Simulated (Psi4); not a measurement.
**B3LYP/6-311+G(d,p) (ints tolerance 1e-06, sweep point 3) run of HNO2 (nitrous acid)**

Aim: the vertical ionisation energy of HNO2 (nitrous acid) at B3LYP/6-311+G** (ints tolerance 1e-06, sweep point 3), from 2 runs. 

Program for the calculation: Psi4 1.11.

4 further runs of the same task are left out: 4 set aside as unsound or not needed.

**What is known from experiment.**

Nitrous acid has planar trans and cis conformers, which need separate calculations. For the ideal gas at 0 K, a reference work gives formation enthalpies from the elements of $-17.37 \pm 0.32$ kcal/mol (trans) and $-16.85 \pm 0.32$ kcal/mol (cis) [1]. Another compilation gives $-78.66$ and $-76.57$ kJ/mol, respectively, for the gas [2]; these fit room temperature rather than 0 K, since the thermal shift makes the formation enthalpy more negative by roughly 6 kJ/mol. Both place trans lower, by $0.52$ kcal/mol [1] and $2.09$ kJ/mol [2]. Zero-point energy makes the 0 K formation enthalpies less negative than static reaction energies, by roughly 5 kcal/mol. The total dipole moment of the gas-phase cis conformer is compiled as $1.423$ D [4].

Infrared spectra were taken at 11 K in solid argon, on material sublimed from electron-irradiated ice and redeposited with the argon; both conformers were identified by comparison with literature band positions [3]. The trans lines include the O–H stretch at $3568.4$ cm$^{-1}$, the N=O stretch at $1688.1$ cm$^{-1}$ and, as the lower member of a close pair, the N–O–H bend at $1263.8$ cm$^{-1}$ [3]. For cis, the N=O stretch lies at $1632.8$ cm$^{-1}$ and the N–O stretch at $850.2$ cm$^{-1}$ [3]. These are anharmonic fundamentals of a molecule held in a matrix. A harmonic calculation should place the O–H stretch higher, by roughly 200 cm$^{-1}$, mostly through anharmonicity, with a smaller contribution from the lowering of this mode by argon.

Sources

[1] a printed reference work, on enthalpies of formation of small gas molecules
[2] a printed reference work, on thermochemical data and chemical exergy of inorganic compounds
[3] "VIZSLA -- Versatile Ice Zigzag Sublimation Setup for Laboratory Astrochemistry" (2021, arXiv:2107.00445)
[4] a printed reference work, on electric dipole moments of small molecules

This is context; the session makes no direct comparison.

## (1) The structure to begin with

HNO2: 4 atoms, total charge 0, spin state singlet. As SMILES, `O=NO`. The shape is that of a GFN2-xTB optimisation.

Bond lengths: O1–N2 1.181 Å, N2–O3 1.392 Å, O3–H4 0.968 Å. Angles: O1–N2–O3 113.7°, N2–O3–H4 106.9°.

## (2) A single-point energy at B3LYP/6-311+G(d,p) (ints tolerance 1e-06, sweep point 3)

Input file run.py:

```python
import psi4

psi4.set_memory(1600000000)
psi4.set_num_threads(1)
psi4.set_output_file('hno2.out', False)

m = psi4.geometry("""
0 1
O      0.80256669     0.08634159     2.78037294
N      0.60340845    -0.77747112     0.73185313
O     -0.67514245     0.78595599    -0.95499199
H     -0.73081378    -0.09482646    -2.55723408
units bohr
symmetry c1
""")

psi4.set_options({
    'puream': True,
    'scf_type': 'direct',
    'dft_radial_points': 99,
    'dft_spherical_points': 590,
    'ints_tolerance': 1e-06,
    'maxiter': 60,
})

e, wfn = psi4.energy('b3lyp/6-311+G**', return_wfn=True)
print(f'total energy {e:.8f} hartree = {e * 27.211386:.5f} eV')
```

On the command line:

```bash
$ python run.py
```

hno2.out:

```text
[...]
  Running in c1 symmetry.
[...]
  Nuclear repulsion =   69.815417200840841
[...]
  Multiplicity = 1
[...]
  Nalpha       = 12
  Nbeta        = 12
[...]
    Number of basis functions: 72
[...]
   @DF-RKS iter   1:  -205.63889872941337   -2.79759e-01   8.76974e-03 ADIIS/DIIS
[...]
   @RKS iter  11:  -205.77019504231276   -3.09274e-09   1.74683e-07 DIIS
[...]
    Orbital Energies [Eh]
    ---------------------
    Doubly Occupied:
       1A    -19.217962     2A    -19.214233     3A    -14.512642
       4A     -1.245311     5A     -1.087676     6A     -0.715447
       7A     -0.587255     8A     -0.526626     9A     -0.523287
      10A     -0.431064    11A     -0.374276    12A     -0.294861
[...]
  @RKS Final Energy:  -205.77019504231276
   => Energetics <=
    Nuclear Repulsion Energy =             69.8154172008408409
    One-Electron Energy =                -419.5685079821898853
    Two-Electron Energy =                 163.6694764627511915
    DFT Exchange-Correlation Energy =     -19.6865807237149220
    Empirical Dispersion Energy =           0.0000000000000000
    VV10 Nonlocal Energy =                  0.0000000000000000
    Total Energy =                       -205.7701950423127641
[...]
 Multipole Moments:
 ------------------------------------------------------------------------------------
     Multipole            Electronic (a.u.)      Nuclear  (a.u.)        Total (a.u.)
 ------------------------------------------------------------------------------------
 L = 1.  Multiply by 2.5417464519 to convert [e a0] to [Debye]
 Dipole X            :          0.3447737           -0.4668098           -0.1220362
 Dipole Y            :         -0.2293406           -0.0751991           -0.3045397
 Dipole Z            :          0.7647529           -1.6570138           -0.8922609
 Magnitude           :                                                    0.9506665
[...]
```

Standard output:

```text
total energy -205.77019504 hartree = -5599.29220 eV
```

Wall time 9 s (1 thread of Intel Xeon Platinum 8259CL at 2.50GHz (Skylake/Cascade Lake), shared host); peak memory 0.64 GiB.

## (3) The doublet cation at the same level

Input file calc.py:

```python
import psi4

psi4.set_memory('1600 MB')
psi4.set_num_threads(1)
psi4.core.set_output_file('run.log', False)

geom = psi4.geometry("""
1 2
O      0.80256669     0.08634159     2.78037294
N      0.60340845    -0.77747112     0.73185313
O     -0.67514245     0.78595599    -0.95499199
H     -0.73081378    -0.09482646    -2.55723408
units au
symmetry c1
""")

options = {'reference': 'uks', 'puream': True, 'scf_type': 'direct', 'dft_radial_points': 99, 'dft_spherical_points': 590, 'ints_tolerance': 1e-06, 'maxiter': 150}
psi4.set_options(options)

E = psi4.energy("b3lyp/6-311+G**")
print(f'total energy {E:.8f} hartree = {E * 27.211386:.5f} eV')
```

On the command line:

```bash
$ python calc.py
```

run.log:

```text
[...]
  Running in c1 symmetry.
[...]
  Nuclear repulsion =   69.815417200840841
[...]
  Multiplicity = 2
[...]
  Nalpha       = 12
  Nbeta        = 11
[...]
    Number of basis functions: 72
[...]
   @DF-UKS iter   1:  -205.26598638177859    9.31538e-02   7.04800e-03 ADIIS/DIIS
[...]
   @UKS iter  15:  -205.35574571803576   -7.01132e-09   5.44949e-08 DIIS
[...]
   @S^2 Observed:                7.575120968E-01
[...]
    Orbital Energies [Eh]
    ---------------------
    Alpha Occupied:
       1A    -19.638112     2A    -19.578605     3A    -14.900251
       4A     -1.622984     5A     -1.442430     6A     -1.069797
       7A     -0.954361     8A     -0.889880     9A     -0.877039
      10A     -0.789340    11A     -0.710918    12A     -0.685583
    Alpha Virtual:
      13A     -0.457275    14A     -0.256565    15A     -0.209304
      16A     -0.141897    17A     -0.107118    18A     -0.102683
      19A     -0.078933    20A     -0.036762    21A     -0.017476
      22A     -0.017245    23A      0.010140    24A      0.014558
      25A      0.023117    26A      0.075850    27A      0.112622
[...]
  @UKS Final Energy:  -205.35574571803576
   => Energetics <=
    Nuclear Repulsion Energy =             69.8154172008408409
    One-Electron Energy =                -411.0392538969749694
    Two-Electron Energy =                 155.2187227133204033
    DFT Exchange-Correlation Energy =     -19.3506317352220414
    Empirical Dispersion Energy =           0.0000000000000000
    VV10 Nonlocal Energy =                  0.0000000000000000
    Total Energy =                       -205.3557457180357630
[...]
 Multipole Moments:
 ------------------------------------------------------------------------------------
     Multipole            Electronic (a.u.)      Nuclear  (a.u.)        Total (a.u.)
 ------------------------------------------------------------------------------------
 L = 1.  Multiply by 2.5417464519 to convert [e a0] to [Debye]
 Dipole X            :          0.4018058           -0.4668098           -0.0650040
 Dipole Y            :         -0.3573903           -0.0751991           -0.4325894
 Dipole Z            :          0.7460251           -1.6570138           -0.9109888
 Magnitude           :                                                    1.0105739
[...]
```

The script printed:

```text
total energy -205.35574572 hartree = -5588.01446 eV
```

Run time: 19 s. Hardware: 1 thread of Intel Xeon Platinum 8259CL at 2.50GHz (Skylake/Cascade Lake), shared host; peak memory 0.64 GiB.

## (4) What came out

Level: B3LYP/6-311+G** (ints tolerance 1e-06, sweep point 3).

| quantity | value |
| --- | --- |
| singlet HNO2: total energy | -205.77020 Eh |
| singlet HNO2: dipole moment | 2.42 D |
| singlet HNO2: HOMO energy | -8.02 eV |
| singlet HNO2: LUMO energy | -2.78 eV |
| singlet HNO2: HOMO–LUMO gap | 5.25 eV |
| doublet cation: total energy | -205.35575 Eh |
| doublet cation: HOMO energy (highest over α and β) | -18.66 eV |
| doublet cation: LUMO energy (lowest over α and β) | -14.59 eV |
| doublet cation: ⟨S²⟩ | 0.758 |
| vertical ionisation energy (to the doublet cation) | 11.278 eV |

In words: Removing an electron at fixed nuclei costs 11.28 eV (260 kcal/mol). −ε(HOMO) before ionisation, 8.02 eV, is 3.25 eV below this ionisation energy.
